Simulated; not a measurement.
# InP (F-43m): exact exchange against the cheap answer (a further series)

Aim: see how the gap and pressure of InP (F-43m) move with the amount and range of exact exchange, and what each run costs.

The COD entry's cell or inner coordinates are ideal or old and differ from later refinements, so a difference from it is no clean test against experiment.

Method: DFT at several levels, plane waves, PAW.

## Step 1: Starting point

Symmetry: F-43m, No. 216, cubic system. The conventional cell has a = 5.861 Å, b = 5.861 Å, c = 5.861 Å, α = 90.00°, β = 90.00°, γ = 90.00°. In (site symmetry -43m) is surrounded by 4 P at 2.54 Å. Around P (site symmetry -43m) lie 4 In at 2.54 Å.

As a file:

```xyz
2
Lattice="0.0000 2.9305 2.9305 2.9305 0.0000 2.9305 2.9305 2.9305 0.0000" Properties=species:S:1:pos:R:3 pbc="T T T"
In    0.0000    0.0000    0.0000
P     4.3958    4.3958    4.3958
```

An earlier run on this cell at PBE gave 3.34 GPa at 25.167 Å³/atom (8×8×8 mesh), gap on the mesh 0.72 eV. The cell is compressed at this level.

All runs below keep this geometry.

Levels to run, all on a 4×4×4 mesh: PBE0 form (fraction 0.5); PBE0 form (fraction 0.1); HSE06 form (fraction 0.1). Hardware: 4 threads of Arm Neoverse V1, shared host.

An earlier series ran PBE on this mesh: volume 25.167 Å³/atom, pressure 3.53 GPa, gap on the mesh 0.70 eV.

## Step 2: PBE0 form (fraction 0.5)

input.yaml

```yaml
crystal:
  lattice:
    - [0.0, 2.9305005221, 2.9305005221]
    - [2.9305005221, 0.0, 2.9305005221]
    - [2.9305005221, 2.9305005221, 0.0]
  atoms:
    - { symbol: In, position: [0.0, 0.0, 0.0] }
    - { symbol: P, position: [0.75, 0.75, 0.75] }
basis:
  ecutwfc: 420
  ecutrho_ratio: 4
kpoints:
  mp_grid: { grid: [4, 4, 4] }
hamiltonian:
  xc: { exchange: pbe, correlation: pbe, exx: { coeff: 0.5 } }
scf:
  occupations: { method: gaussian, width: 0.05 }
  n_extra_bands: 9
output:
  forces: true
  stress: true
  eigenvalues: true
  populations: true
  dos: { projected: true, de: 0.02 }
```

On the command line:

```sh
$ dft run input.yaml --threads 4 --pin off --max-ram 8192MiB --backend cpu --events-out ev --progress --plain --runs-dir out
```

The runs that follow: PBE0 form (fraction 0.1); HSE06 form (fraction 0.1).

Q: Predict the outcome of this session. Wanted: for each run, exact exchange; change of gap; pressure.

The runs gave:

| level | exact exchange | gap on the mesh (eV) | change of gap (eV) | pressure (GPa) | wall time | CPU time |
| --- | --- | --- | --- | --- | --- | --- |
| PBE (earlier series) | 0.00 | 0.70 | 0 | 3.5 | 0.48 s | 1.3 s |
| PBE0 form (fraction 0.5) | 0.50 | 3.83 | +3.12 | -0.3 | 6.4 s | 21 s |
| PBE0 form (fraction 0.1) | 0.10 | 1.28 | +0.58 | 2.7 | 4.9 s | 16 s |
| HSE06 form (fraction 0.1) | 0.10 | 1.02 | +0.32 | 2.8 | 5 s | 16 s |

Changes count from PBE. Times are on 4 threads of Arm Neoverse V1, shared host; the hybrid runs also made densities of states.

Against 0.70 eV at PBE, the runs with exact exchange give 1.02 (HSE06 form (fraction 0.1)) to 3.83 eV (PBE0 form (fraction 0.5)). The pressure spans -0.3 to 3.5 GPa, negative where a level wants a smaller cell on this coarse mesh, whose own error is in all of them. The median run with exact exchange took 13 times the CPU time of the cheap one. Measured gap of InP: 1.4236 eV (direct; 1.6 K; a printed reference work, data compilation). This calculation gives 3.83 eV (+168.7 %). So large a miss can be the level of theory's own, or it may mean another phase, state or a wrong row. That is the widest gap here, from PBE0 form (fraction 0.5), over a coarse mesh. Gaps are over this coarse mesh alone, and total energies of different levels can't be compared. The program warned that the SCF threshold is loose for the stress of this hybrid run.

Spin-orbit coupling is left out, though the cell holds In; it can move the gap.

**Sources of the measured values.**

A printed reference work, data compilation reports, for a bulk crystal of InP at 1.6 K: band gap 1.4236 eV (direct).
